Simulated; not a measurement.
# One shape, several levels: C2H2O (ethenone)

Aim: a comparison of 6 runs (B3LYP/STO-3G, PBE0/STO-3G, SVWN5/STO-3G, MP2/STO-3G, CCSD(T)/STO-3G, FCI/STO-3G) of C2H2O (ethenone). 

The calculation is run with an electronic-structure code.

57 further runs of the same task are left out: 10 that didn't finish, 47 set aside as unsound or not needed.

**Experimental background.**

Microwave spectroscopy of gaseous ketene gives, as compiled rm(ρ) parameters, C=C = 1.3140 ± 0.0062 Å, C=O = 1.1600 ± 0.0058 Å, C–H = 1.0740 ± 0.0019 Å and an H–C–H angle of 121.58 ± 0.29° [1]. The corresponding substitution (rs) values are C–H = 1.0825 ± 0.0015 Å and H–C–H = 122.56 ± 0.01° [1]. The two sets differ by 0.0085 Å and 0.98°, more than their quoted uncertainties, because the two conventions treat zero-point vibration differently. The compiled gas-phase dipole moment is 1.42 D [2], also given as 1.422 D [3].

In an argon matrix at 4 K, infrared spectra of the products of 2-cyclopentenone pyrolysis at 1300 K show the ν₂ band, the antisymmetric C=C=O stretch, at 2142 cm⁻¹, close to the band of carbon monoxide, and a weaker ketene band at 1380 cm⁻¹ [7]; the position of the latter suits the CH₂ scissoring mode. For CH₂C¹⁸O, formed in a co-deposited C₂H₂ + ¹⁸O₂ + H ice at 10 K, reflection–absorption infrared spectroscopy places ν₂ at 2106 cm⁻¹ [6]. The difference of 36 cm⁻¹ combines the isotopic redshift with the change of surroundings, so it is not a pure isotope shift. These are anharmonic fundamentals; a harmonic calculation should place ν₂ higher by a few tens of cm⁻¹.

The compiled enthalpy of combustion of the gas to CO₂ and liquid water is −1025.4 kJ/mol [4], with the same figure given for 298.15 K [5]. Combined with the standard formation enthalpies of the products, it implies a formation enthalpy of roughly −47 kJ/mol for gaseous ketene. The compiled formation enthalpies are more negative: −14.6 kcal/mol at 298.15 K [8], equivalent to the −61.1 kJ/mol given at 298 K [9], and −57.99 kJ/mol at 0 K [9]. These are old values, too negative by roughly 13 kJ/mol against modern evaluations, and are unsuitable as benchmarks.

Sources

[1] a printed reference work, on structures of free polyatomic molecules
[2] a printed reference work, on gas-phase electric dipole moments of small molecules
[3] a printed reference work, on electric dipole moments of small molecules
[4] a printed reference work, on combustion and vaporisation enthalpies of simple compounds
[5] a printed reference work, on standard thermochemical data of inorganic and organic substances
[6] "Formation of complex molecules in translucent clouds: Acetaldehyde, vinyl alcohol, ketene, and ethanol via nonenergetic processing of C2H2 ice" (2020, arXiv:2002.06971)
[7] "Thermal Decomposition of 2-Cyclopentenone" (2024, doi:10.1021/acs.jpca.4c05532)
[8] a printed reference work, on thermochemical properties of small carbon compounds
[9] a printed reference work, on gas-phase heats of formation of small molecules

The runs below aren't set against these values.

### 1 The molecule

C2H2O has 5 atoms, charge 0, and is taken as a singlet. SMILES: `C=C=O`. The O3–C2 distance was set to 2.313 Å, away from the relaxed value. At this shape a bond of the SMILES string is far longer than usual.

Bond lengths: C1–C2 1.307 Å, C1–H4 1.080 Å, C1–H5 1.080 Å. Angles: C2–C1–H4 119.5°, C2–C1–H5 119.5°, H4–C1–H5 121.1°. A long bond or contact: C2–O3 2.313 Å.

### 2 The energy at B3LYP/STO-3G (run 1)

in.yaml reads:

```yaml
crystal:
  periodic: [false, false, false]
  atoms:
    - {symbol: C, position_ang: [-1.155489, 0.906191, -0.830892]}
    - {symbol: C, position_ang: [-0.258389, 0.197391, -0.197692]}
    - {symbol: O, position_ang: [1.329000, -1.057000, 0.922700]}
    - {symbol: H, position_ang: [-1.997789, 0.409891, -1.289292]}
    - {symbol: H, position_ang: [-1.042189, 1.978591, -0.886992]}
basis:
  gaussian:
    orbitals: STO-3G
hamiltonian:
  xc: {name: B3LYP}
accuracy: high
```

Run with:

```bash
$ dft run in.yaml --threads 1 --pin off --max-ram 2610MiB --events-out events.jsonl --progress --plain --runs-dir runs
```

Log:

```text
Warning: RAYON_NUM_THREADS=1 ignored (pool sized by the plan → 1); use --threads N
Functional definition: B3LYP
  name "B3LYP"
  parameter a0 = 0.2
  parameter ax = 0.72
  parameter ac = 0.81
  exchange = (1 - a0 - ax)*slater_x + ax*b88_x + a0*exact_x
  correlation = (1 - ac)*vwn_rpa_c + ac*lyp_c
279 factors; integrals over basis functions are off by at most 1.9e-8 eV
mean field evaluation 1: about -4083.6072 eV, gradient 3.1e1 eV
mean field evaluation 2: about -3891.9900 eV, gradient 7.4e1 eV
mean field evaluation 4: about -4043.5223 eV, gradient 5.1e1 eV
mean field evaluation 8: about -4088.2290 eV, gradient 8.6e-2 eV
mean field -4088.17633727 eV, -150.2377093293 hartree, gradient 5.5e-8 eV, S^2 0.000000; 0 other end points of the search recorded, 0 dependent functions left out
reference -4088.17636234 eV, -150.2377102504 hartree; 11, 11 occupied and 6, 6 virtual orbitals, 279 factors
Total energy: -4088.17636234 eV, -150.2377102504 hartree
```

Wall time 0.68 s (1 thread of Intel Xeon Platinum 8488C (Sapphire Rapids), shared host).

### 3 The energy at PBE0/STO-3G (run 2)

molecule.yaml reads:

```yaml
basis:
  gaussian: {orbitals: STO-3G}
crystal:
  periodic: [false, false, false]
  atoms:
    - {symbol: C, position_ang: [-1.155489, 0.906191, -0.830892]}
    - {symbol: C, position_ang: [-0.258389, 0.197391, -0.197692]}
    - {symbol: O, position_ang: [1.329000, -1.057000, 0.922700]}
    - {symbol: H, position_ang: [-1.997789, 0.409891, -1.289292]}
    - {symbol: H, position_ang: [-1.042189, 1.978591, -0.886992]}
hamiltonian: {xc: pbe0}
accuracy: high
```

Run with:

```bash
$ dft run molecule.yaml --threads 1 --pin off --max-ram 2610MiB --events-out events.jsonl --progress --plain --runs-dir runs
```

Log:

```text
Warning: RAYON_NUM_THREADS=1 ignored (pool sized by the plan → 1); use --threads N
Functional definition: PBE0
  name "PBE0"
  parameter a = 0.25
  parameter kappa = 0.804
  parameter beta = 0.06672455060314922
  exchange = (1 - a)*pbe_x(kappa = kappa, mu = beta*pi^2/3) + a*exact_x
  correlation = pbe_c(beta = beta)
279 factors; integrals over basis functions are off by at most 1.9e-8 eV
mean field evaluation 1: about -4078.5694 eV, gradient 3.3e1 eV
mean field evaluation 2: about -3888.3579 eV, gradient 7.5e1 eV
mean field evaluation 4: about -4039.9787 eV, gradient 5.2e1 eV
mean field evaluation 8: about -4083.7113 eV, gradient 9.4e-2 eV
mean field -4083.66527282 eV, -150.0719307682 hartree, gradient 5.4e-8 eV, S^2 0.000000; 0 other end points of the search recorded, 0 dependent functions left out
reference -4083.66527402 eV, -150.0719308127 hartree; 11, 11 occupied and 6, 6 virtual orbitals, 279 factors
Total energy: -4083.66527402 eV, -150.0719308127 hartree
```

Wall time 0.64 s (1 thread of Intel Xeon Platinum 8488C (Sapphire Rapids), shared host); peak memory 0.11 GiB.

Runs 3 to 5 aren't shown in full; the table further down has their settings and results.

### 4 A single-point energy at FCI/STO-3G (run 6)

molecule.yaml reads:

```yaml
crystal:
  periodic: [false, false, false]
  atoms:
    - symbol: C
      position_ang: [-1.155489, 0.906191, -0.830892]
    - symbol: C
      position_ang: [-0.258389, 0.197391, -0.197692]
    - symbol: O
      position_ang: [1.329000, -1.057000, 0.922700]
    - symbol: H
      position_ang: [-1.997789, 0.409891, -1.289292]
    - symbol: H
      position_ang: [-1.042189, 1.978591, -0.886992]
basis:
  gaussian:
    orbitals: STO-3G
correlation:
  method: fci
  frozen_orbitals: {C: 1, H: 0, O: 1}
accuracy: high
```

Run with:

```bash
$ dft run molecule.yaml --threads 1 --pin off --max-ram 2610MiB --events-out events.jsonl --progress --plain --runs-dir runs
```

Log, cut to the lines that bear on the results:

```text
Warning: RAYON_NUM_THREADS=1 ignored (pool sized by the plan → 1); use --threads N
Functional definition: HF
  name "HF"
[...]
279 factors; integrals over basis functions are off by at most 1.9e-8 eV
[...]
mean field -4067.15685980 eV, -149.4652577795 hartree, gradient 1.3e-8 eV, S^2 0.000000; 8 other end points of the search recorded, 0 dependent functions left out; unrestricted orbitals would lower it
unrestricted determinant -4069.26460324 eV, -149.5427159224 hartree, S^2 1.4010
3 core orbitals not correlated: weight in the atoms' cores, before any rotation towards them, 1.000 or more for the frozen orbitals, at most 0.000 for the correlated occupied ones
reference -4067.15685980 eV, -149.4652577795 hartree; 8, 8 occupied and 6, 6 virtual orbitals, 279 factors
state -4073.67548332 eV, -149.7048127756 hartree
Total energy: -4073.67548332 eV, -149.7048127756 hartree
```

Wall time 1.8 min (1 thread of Intel Xeon Platinum 8488C (Sapphire Rapids), shared host); peak memory 1.1 GiB.

### 5 Overview of the runs

| run | level | frozen core orbitals | energy (Eh) | wall time |
| --- | --- | --- | --- | --- |
| 1 | B3LYP/STO-3G | – | -150.237710 | 0.68 s |
| 2 | PBE0/STO-3G | – | -150.071931 | 0.64 s |
| 3 | SVWN5/STO-3G | – | -148.953247 | 0.44 s |
| 4 | MP2/STO-3G | 3 | -149.585524 | 0.18 s |
| 5 | CCSD(T)/STO-3G | 3 | -149.639461 | 0.28 s |
| 6 | FCI/STO-3G | 3 | -149.704813 | 1.8 min |

### 6 Results

| quantity | value |
| --- | --- |
| run 6: total energy | -149.70481 Eh |
| run 6: correlation energy (3 core orbitals frozen) | -239.6 mEh |

In words: Against full CI in this basis: MP2 +119.3 mEh; CCSD(T) +65.4 mEh. Totals of different functionals can't be ranked against each other. In runs 4, 5 the log says that unrestricted orbitals would lower the reference, so the values rest on an unstable closed-shell determinant (other closed-shell runs at this shape may share the fault). In runs 1, 2, 3, 4, 5, 6 the basis is minimal, so the values are rough. All runs together took 1.8 min, the longest 1.8 min.
